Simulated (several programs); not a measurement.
**What each method gives for CdS (P6_3mc)**

Measured values to be reproduced:
- band gap: 2.48 eV (direct gap; 300 K; a printed reference work on semiconductor band gaps, excitons and lattice parameters)
- volume: 24.87 Å³ an atom (from the lattice constants; hexagonal a; 300 K; a printed reference work on shell growth on core/shell semiconductor nanocrystals)

CdS (started from an entry of an open crystallographic database), relaxed with r2SCAN in the unnamed code, was computed with several methods. Space group P6_3mc (No. 186), hexagonal; conventional cell a = 4.165 Å, c = 6.766 Å, 25.41 Å³ an atom. Cd has 4 S at 2.54–2.55 Å; S has 4 Cd at 2.54–2.55 Å. (Simulation; spin polarisation is off.)

```cif
data_structure
_symmetry_space_group_name_H-M 'P6_3mc'
_symmetry_Int_Tables_number 186
_cell_length_a 4.1646
_cell_length_b 4.1646
_cell_length_c 6.7660
_cell_angle_alpha 90.000
_cell_angle_beta 90.000
_cell_angle_gamma 120.000
_cell_volume 101.63
loop_
_atom_site_label
_atom_site_type_symbol
_atom_site_symmetry_multiplicity
_atom_site_Wyckoff_symbol
_atom_site_fract_x
_atom_site_fract_y
_atom_site_fract_z
_atom_site_occupancy
Cd1 Cd 2 b 0.33333 0.66667 0.99903 1
S1 S 2 b 0.33333 0.66667 0.37597 1
```

Gaps and times are for a single point on this cell; volume and bulk modulus come from each method's own relaxation or energy curve at fixed shape, which is too stiff where a cell has free coordinates or axes. Times are rough, from shared hosts (Arm Neoverse V2), and each method has its own mesh and cell size. A dagger marks a closed or tiny gap in a crystal that DFT finds insulating: a failure of the method or a wrong SCF state. A double dagger marks a value from a curve with shape and coordinates held. A star marks a curve whose lowest point is an end point. PM6 (MOPAC), PM7 (MOPAC), GFN1-xTB (tblite), GFN2-xTB (tblite) treat a cluster of cells at its zone centre, which samples few k points: where these miss a band edge, the gap comes out too large for that reason alone. Gaps from k meshes are read at a limited set of points (mesh, symmetry points, PBE's band edges), so each method's own least gap may be somewhat smaller. Force fields have no electrons; where one was fitted to this phase, its volume and modulus reflect the fit. xTB and the PM methods were fitted mostly to molecules, and can miss a solid's gap by electronvolts. Minimal bases can be far off for gaps. Times of the plane-wave ladder aren't listed, since it ran on unlike processors and cards. GLLB-SC's gap includes the derivative discontinuity. G0W0 is at finite bands, cutoff and mesh. d marks a direct gap, i an indirect one (no mark: not told apart), a dash a value that wasn't computed or didn't pass its checks.

```csv
method,kind,gap (eV),own volume (Å³/atom),bulk modulus (GPa),atoms computed,processor time
PBEsol,semilocal,–,24.72,–,4,–
CdTeZnSeHgS0.sw (LAMMPS),force field,–,24.83,61‡,4,–
light PBE (260 eV and a coarse mesh),light plane-wave,1.20 d,–,–,4,2.3 s
GFN1-xTB (tblite),tight binding,0.00†,27.30‡,41‡,cluster,–
GFN2-xTB (tblite),tight binding,0.39†,27.84*‡,24*‡,cluster,–
PBE/SZV (CP2K),small basis,0.89 d,25.39‡,73‡,4,–
PM7 (MOPAC),semi-empirical,6.61,25.79‡,120‡,cluster,–
PM6 (MOPAC),semi-empirical,2.72,–,–,cluster,–
PBE,semilocal,1.17 d,26.04,53‡,4,–
PBE/DZVP (CP2K),small basis,1.14 d,26.57‡,53‡,4,–
PBE/single zeta (GPAW),small basis,1.18 d,–,–,4,–
LDA,semilocal,0.89 d,23.85,–,4,–
r2SCAN,semilocal,1.63 d,25.41,60‡,4,–
GLLB-SC (GPAW),model potential,2.40,–,–,4,–
PBE+SOC,semilocal,1.16 d,–,–,4,–
PBE0,hybrid,2.83 d,–,–,4,–
HSE06,hybrid,2.19 d,–,–,4,–
DDH-PBE0,hybrid,2.25 d,–,–,4,–
G0W0@PBE (140 eV screening cutoff),many-body,1.93,–,–,4,–
G0W0@HSE06 (140 eV screening cutoff),many-body,2.53,–,–,4,–
```

Against HSE06 (2.19 eV) and with closed or daggered gaps left aside, the nearest gap at the points sampled is that of DDH-PBE0 (+0.06 eV) and the farthest that of PM7 (MOPAC) (+4.42 eV). HSE06 is only a yardstick of convenience, and nearness to it can be luck.

Volumes against r2SCAN's: PBEsol -2.7 %, CdTeZnSeHgS0.sw (LAMMPS) -2.3 %, PBE +2.5 %, LDA -6.1 %.

Comparison with experiment:
- Band gap, measured 2.48 eV: light PBE (260 eV and a coarse mesh) -1.28 eV, GFN1-xTB (tblite) -2.48 eV, GFN2-xTB (tblite) -2.09 eV, PBE/SZV (CP2K) -1.59 eV, PM7 (MOPAC) +4.13 eV, PM6 (MOPAC) +0.24 eV, PBE -1.31 eV, PBE/DZVP (CP2K) -1.34 eV, PBE/single zeta (GPAW) -1.30 eV, LDA -1.59 eV, r2SCAN -0.85 eV, GLLB-SC (GPAW) -0.08 eV, PBE+SOC -1.32 eV, PBE0 +0.35 eV, HSE06 -0.29 eV, DDH-PBE0 -0.23 eV, G0W0@PBE (140 eV screening cutoff) -0.55 eV, G0W0@HSE06 (140 eV screening cutoff) +0.05 eV.
- Volume, measured 24.87 Å³ an atom: PBEsol -0.6 %, CdTeZnSeHgS0.sw (LAMMPS) -0.1 %, PBE +4.7 %, LDA -4.1 %, r2SCAN +2.2 %.
The calculations are for a static lattice; samples hold vibrations, temperature and, in optical gaps, excitons. A measured value is shown where most reports agree with it, and only for the quantities listed.

Only the rows marked +SOC include spin-orbit coupling.
